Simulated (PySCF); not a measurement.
**CH3F (fluoromethane): CCSD(T)/STO-3G**

What is the vertical ionisation energy of CH3F (fluoromethane) at CCSD(T)/STO-3G? Input form: a Python script.

Program for the calculation: PySCF 2.14.0.

8 further runs of the same task are left out: 8 set aside as unsound or not needed.

**What is known from experiment.**

The species is fluoromethane, a symmetric top of C₃ᵥ symmetry, and most of the values are compiled ones from reference works. The compiled geometry has a C–F bond of 1.383 Å, a C–H bond of 1.100 Å and an H–C–H angle of 110.6° [6]; a rounded C–F length of 139 pm is also tabulated [10]. Hard X-ray diffraction on the fluid near and above its critical point gave a C–F distance of 1.416 ± 0.008 Å, independent of density [9]. This distance, called an equilibrium one in the source, comes from a Debye-equation fit with a separate displacement parameter [9]. It exceeds the compiled 1.383 Å by 0.033 Å, about four times its stated uncertainty, and is unusually long for this molecule, so it is a poor reference for the free-molecule geometry. The rotational constant B, perpendicular to the symmetry axis, is 25536.12 MHz [8]. An older microwave value of 0.851204 cm⁻¹ [7] is about 0.07% lower on conversion; the former is preferred because it matches the well-established ground-state constant.

The C–F stretch ν₃ of the isolated monomer lies at 1048.6 cm⁻¹ in the infrared [13]. An older compiled value puts the CH₃ deformation ν₂ at 1468 cm⁻¹ [14], but this figure is closer to the degenerate deformation ν₅, which lies slightly above ν₂, so the assignment is doubtful. The electric dipole moment is given as 6.19 × 10⁻³⁰ C m [1], 1.85 D [2] and 1.858 D [3], which agree to within 0.01 D. The mean static polarisability, from the dielectric constant, is 3.30 × 10⁻⁴⁰ C² m² J⁻¹ [1].

Photoelectron spectroscopy gives an adiabatic ionisation energy of 12.54 eV and a vertical one of 13.05 eV for the 2e orbital [4]; another compilation has 12.47 eV for the first ionisation energy [5]. The vertical value is the one to set beside a calculation at the fixed geometry of the neutral molecule. Core-level binding energies from X-ray photoelectron spectroscopy are 293.6 ± 0.2 eV for C 1s and 692.4 ± 0.2 eV for F 1s [11]. The proton affinity is 598.9 kJ/mol [12], and the C–F bond strength, for dissociation into CH₃ and F, is 460 kJ/mol [10]. Relative to a static calculation, anharmonicity lowers the C–F stretch by roughly 20–30 cm⁻¹, zero-point energy lowers the bond strength by roughly 25 kJ/mol, and the dielectric polarisability includes a positive vibrational part beyond the electronic one.

The compiled ¹H NMR shifts of the methyl protons are 4.26 ppm [18], 4.3 ppm [17] and 4.5 ppm [16], and the geminal ²J(H–H) coupling is −9.6 Hz [15]; these are suited only to coarse comparison.

Sources

[1] a printed reference work, on molecular polarisabilities and hyperpolarisabilities of small molecules
[2] a printed reference work, on gas-phase electric dipole moments of small molecules
[3] a printed reference work, on permittivity and dipole moments of gases
[4] a printed reference work, on ionization energies of small gas-phase molecules
[5] a printed reference work, on gas-phase proton affinities and ionisation energies
[6] a printed reference work, on calculated and experimental geometries of small molecules
[7] a printed reference work, on microwave rotational spectroscopy of symmetric top molecules
[8] a printed reference work, on rotational energy levels of symmetric rotor molecules
[9] "The structure of fluid trifluoromethane and methylfluoride" (2000, arXiv:cond-mat/0006157)
[10] a printed reference work, on naming, properties and preparation of alkyl halides
[11] a printed reference work, on core-level binding energies of small gas molecules
[12] a printed reference work, on gas-phase proton affinities of small molecules
[13] a printed reference work, on infrared predissociation spectroscopy of size-selected molecular clusters
[14] a printed reference work, on photoelectron spectra of fluoromethanes and halogenated ethane
[15] a printed reference work, on geminal proton coupling constants in NMR spectroscopy
[16] a printed reference work, on proton NMR chemical shifts of organic groups
[17] a printed reference work, on proton NMR shifts, units and azeotrope tables
[18] a printed reference work, on proton NMR chemical shifts and substituent effects

This is context; the session makes no direct comparison.

### 1 The structure to begin with

CH3F: 5 atoms, total charge 0, spin state singlet. SMILES: `CF`. The coordinates come from a PBE0-D4/def2-TZVP relaxation.

Bond lengths: C1–F2 1.376 Å, C1–H3 1.092 Å, C1–H4 1.092 Å, C1–H5 1.092 Å. Angles: F2–C1–H3 109.1°, F2–C1–H4 109.1°, F2–C1–H5 109.1°, H3–C1–H4 109.9°, H3–C1–H5 109.9°, H4–C1–H5 109.9°.

### 2 A single-point energy at CCSD(T)/STO-3G

The input, input.py:

```python
from pyscf import gto, cc

mol = gto.M(
    atom=[
    ('C', (-0.050700, 0.032900, 0.007800)),
    ('F', (1.094100, -0.710500, -0.168600)),
    ('H', (-0.918700, -0.626900, -0.058000)),
    ('H', (-0.104800, 0.796000, -0.772000)),
    ('H', (-0.019800, 0.508500, 0.990700)),
],
    basis='sto-3g',
    max_memory=1860,
    charge=0,
    verbose=4,
)

mf = mol.RHF()
mf.conv_tol = 1e-10
mf.kernel()
if not mf.converged:
    mf = mf.newton().run(mf.mo_coeff, mf.mo_occ)

mycc = cc.CCSD(mf, frozen=2)
mycc.kernel()
e_t = mycc.ccsd_t()
energy = mycc.e_tot + e_t
print(f'total energy: {energy:.8f} hartree')
```

Command:

```sh
OMP_NUM_THREADS=1 python input.py
```

The log of the run:

```text
PySCF version 2.14.0

[INPUT] num. atoms = 5
[INPUT] num. electrons = 18
[INPUT] charge = 0
[INPUT] spin (= nelec alpha-beta = 2S) = 0
[INPUT] symmetry False subgroup None
[INPUT] Mole.unit = angstrom
[INPUT] Symbol           X                Y                Z      unit          X                Y                Z       unit  Magmom
[INPUT]  1 C     -0.050700000000   0.032900000000   0.007800000000 AA   -0.095809114515   0.062171989498   0.014739863772 Bohr   0.0
[INPUT]  2 F      1.094100000000  -0.710500000000  -0.168600000000 AA    2.067549352887  -1.342650411503  -0.318607824602 Bohr   0.0
[INPUT]  3 H     -0.918700000000  -0.626900000000  -0.058000000000 AA   -1.736091390638  -1.184669307490  -0.109604115225 Bohr   0.0
[INPUT]  4 H     -0.104800000000   0.796000000000  -0.772000000000 AA   -0.198043297854   1.504221995154  -1.458868568164 Bohr   0.0
[INPUT]  5 H     -0.019800000000   0.508500000000   0.990700000000 AA   -0.037416577266   0.960925734341   1.872151671607 Bohr   0.0

nuclear repulsion = 37.4512500732958
number of shells = 9
number of NR pGTOs = 39
number of NR cGTOs = 13
basis = sto-3g
ecp = {}

******** <class 'pyscf.scf.hf.RHF'> ********
method = RHF
initial guess = minao
damping factor = 0
level_shift factor = 0
DIIS = <class 'pyscf.scf.diis.CDIIS'>
diis_start_cycle = 1
diis_space = 8
diis_damp = 0
SCF conv_tol = 1e-10
SCF conv_tol_grad = None
SCF max_cycles = 50
direct_scf = True
direct_scf_tol = 1e-13
Set gradient conv threshold to 1e-05
Initial guess from minao.
init E= -137.096374986178
  HOMO = -0.375952268948302  LUMO = 0.375863570528709  gap/eV = 20.45795
cycle= 1 E= -137.106824255754  delta_E= -0.0104  |g|= 0.37  |ddm|= 2.34
  HOMO = -0.317819121201163  LUMO = 0.575347270020712  gap/eV = 24.30430
cycle= 2 E= -137.165442842522  delta_E= -0.0586  |g|= 0.0882  |ddm|= 0.621
  HOMO = -0.401984964695329  LUMO = 0.606275962335107  gap/eV = 27.43618
cycle= 3 E= -137.168114599509  delta_E= -0.00267  |g|= 0.022  |ddm|= 0.12
  HOMO = -0.417008702956483  LUMO = 0.596982630153812  gap/eV = 27.59211
cycle= 4 E= -137.168410232844  delta_E= -0.000296  |g|= 0.0032  |ddm|= 0.0513
  HOMO = -0.416002534052547  LUMO = 0.598297371250984  gap/eV = 27.60051
cycle= 5 E= -137.168416340831  delta_E= -6.11e-06  |g|= 0.000335  |ddm|= 0.00833
  HOMO = -0.416180447324127  LUMO = 0.598283876520617  gap/eV = 27.60498
cycle= 6 E= -137.168416395551  delta_E= -5.47e-08  |g|= 1.52e-05  |ddm|= 0.000683
  HOMO = -0.416187305238491  LUMO = 0.59825815075529  gap/eV = 27.60447
cycle= 7 E= -137.168416395652  delta_E= -1.01e-10  |g|= 1.52e-06  |ddm|= 2.8e-05
  HOMO = -0.416187968118528  LUMO = 0.598259584855435  gap/eV = 27.60452
cycle= 8 E= -137.168416395653  delta_E= -7.39e-13  |g|= 6.56e-08  |ddm|= 2.56e-06
  HOMO = -0.416187873841597  LUMO = 0.598259413993895  gap/eV = 27.60452
Extra cycle  E= -137.168416395653  delta_E= 1.14e-13  |g|= 1.28e-08  |ddm|= 8.88e-08
converged SCF energy = -137.168416395653

******** <class 'pyscf.cc.ccsd.CCSD'> ********
CC2 = 0
CCSD nocc = 7, nmo = 11
frozen orbitals 2
max_cycle = 50
direct = 0
conv_tol = 1e-07
conv_tol_normt = 1e-05
diis_space = 6
diis_start_cycle = 0
diis_start_energy_diff = 1e+09
Init t2, MP2 energy = -137.236208893755  E_corr(MP2) -0.067792498101992
Init E_corr(CCSD) = -0.0677924981019922
cycle = 1  E_corr(CCSD) = -0.0842695098175031  dE = -0.0164770117  norm(t1,t2) = 0.0396242
cycle = 2  E_corr(CCSD) = -0.0899528399117947  dE = -0.00568333009  norm(t1,t2) = 0.0145842
cycle = 3  E_corr(CCSD) = -0.0931020936334279  dE = -0.00314925372  norm(t1,t2) = 0.00578353
cycle = 4  E_corr(CCSD) = -0.0932682335830931  dE = -0.00016613995  norm(t1,t2) = 0.000905731
cycle = 5  E_corr(CCSD) = -0.0932676405084823  dE = 5.93074611e-07  norm(t1,t2) = 0.00036072
cycle = 6  E_corr(CCSD) = -0.0932715707638349  dE = -3.93025535e-06  norm(t1,t2) = 4.77891e-05
cycle = 7  E_corr(CCSD) = -0.0932720709448134  dE = -5.00180979e-07  norm(t1,t2) = 1.55366e-05
cycle = 8  E_corr(CCSD) = -0.0932722416170557  dE = -1.70672242e-07  norm(t1,t2) = 3.92693e-06
cycle = 9  E_corr(CCSD) = -0.0932722939918246  dE = -5.23747689e-08  norm(t1,t2) = 1.22519e-06
CCSD converged
E(CCSD) = -137.2616886896443  E_corr = -0.0932722939918246
CCSD(T) correction = -0.000805997483508359
total energy: -137.26249469 hartree
```

It took 0.72 s on 1 thread of Intel Xeon Platinum 8488C (Sapphire Rapids), shared host; peak memory 0.12 GiB.

### 3 The doublet cation

The input, calc.py:

```python
from pyscf import gto, scf, cc

mol = gto.M(
    atom='''
C     -0.095809     0.062172     0.014740
F      2.067549    -1.342650    -0.318608
H     -1.736091    -1.184669    -0.109604
H     -0.198043     1.504222    -1.458869
H     -0.037417     0.960926     1.872152
''',
    verbose=3,
    basis='sto-3g',
    spin=1,
    charge=1,
    unit='bohr',
    max_memory=1860,
)

mf = scf.UHF(mol)
mf.conv_tol = 1e-10
mf.kernel()
if not mf.converged:
    mf = mf.newton().run(mf.mo_coeff, mf.mo_occ)

mycc = cc.CCSD(mf, frozen=2)
mycc.kernel()
e_t = mycc.ccsd_t()
energy = mycc.e_tot + e_t
print(f'total energy: {energy:.8f} hartree')
```

Command:

```sh
OMP_NUM_THREADS=1 python calc.py
```

The log of the run:

```text
converged SCF energy = -136.830972871618  <S^2> = 0.75381367  2S+1 = 2.00381
E(UCCSD) = -136.9177059607538  E_corr = -0.08673308913560376
UCCSD(T) correction = -0.000802811580195753
total energy: -136.91850877 hartree
```

Wall time 0.68 s (1 thread of Intel Xeon Platinum 8488C (Sapphire Rapids), shared host); peak memory 0.1 GiB.

### 4 Summary of results

Level: CCSD(T)/STO-3G, 2 core orbitals frozen.

```
                                                                  quantity          value
                                                singlet CH3F: total energy  -137.26249 Eh
                        singlet CH3F: dipole moment (Hartree–Fock density)         1.15 D
                         singlet CH3F: HOMO energy (Hartree–Fock orbitals)      -11.33 eV
                         singlet CH3F: LUMO energy (Hartree–Fock orbitals)       16.28 eV
                       singlet CH3F: HOMO–LUMO gap (Hartree–Fock orbitals)       27.60 eV
                 singlet CH3F: correlation energy (2 core orbitals frozen)      -94.1 mEh
                                              singlet CH3F: (T) correction      -0.81 mEh
                                               singlet CH3F: T1 diagnostic          0.006
                                              doublet cation: total energy  -136.91851 Eh
doublet cation: HOMO energy (Hartree–Fock orbitals) (highest over α and β)      -23.14 eV
 doublet cation: LUMO energy (Hartree–Fock orbitals) (lowest over α and β)       -6.76 eV
               doublet cation: correlation energy (2 core orbitals frozen)      -87.5 mEh
                                            doublet cation: (T) correction      -0.80 mEh
                         doublet cation: ⟨S²⟩ of the reference determinant          0.754
                                             doublet cation: T1 diagnostic          0.025
                        vertical ionisation energy (to the doublet cation)       9.360 eV
```

In words: Removing an electron at fixed nuclei costs 9.36 eV (903 kJ/mol). In a minimal basis such a difference can be off by several eV, whatever the method. The triples (singlet CH3F) make up 0.9 % of the correlation energy. Mulliken charges (doublet cation) of the mean-field density run from -0.05 on C1 to +0.40 on F2. The triples (doublet cation) make up 0.9 % of the correlation energy.
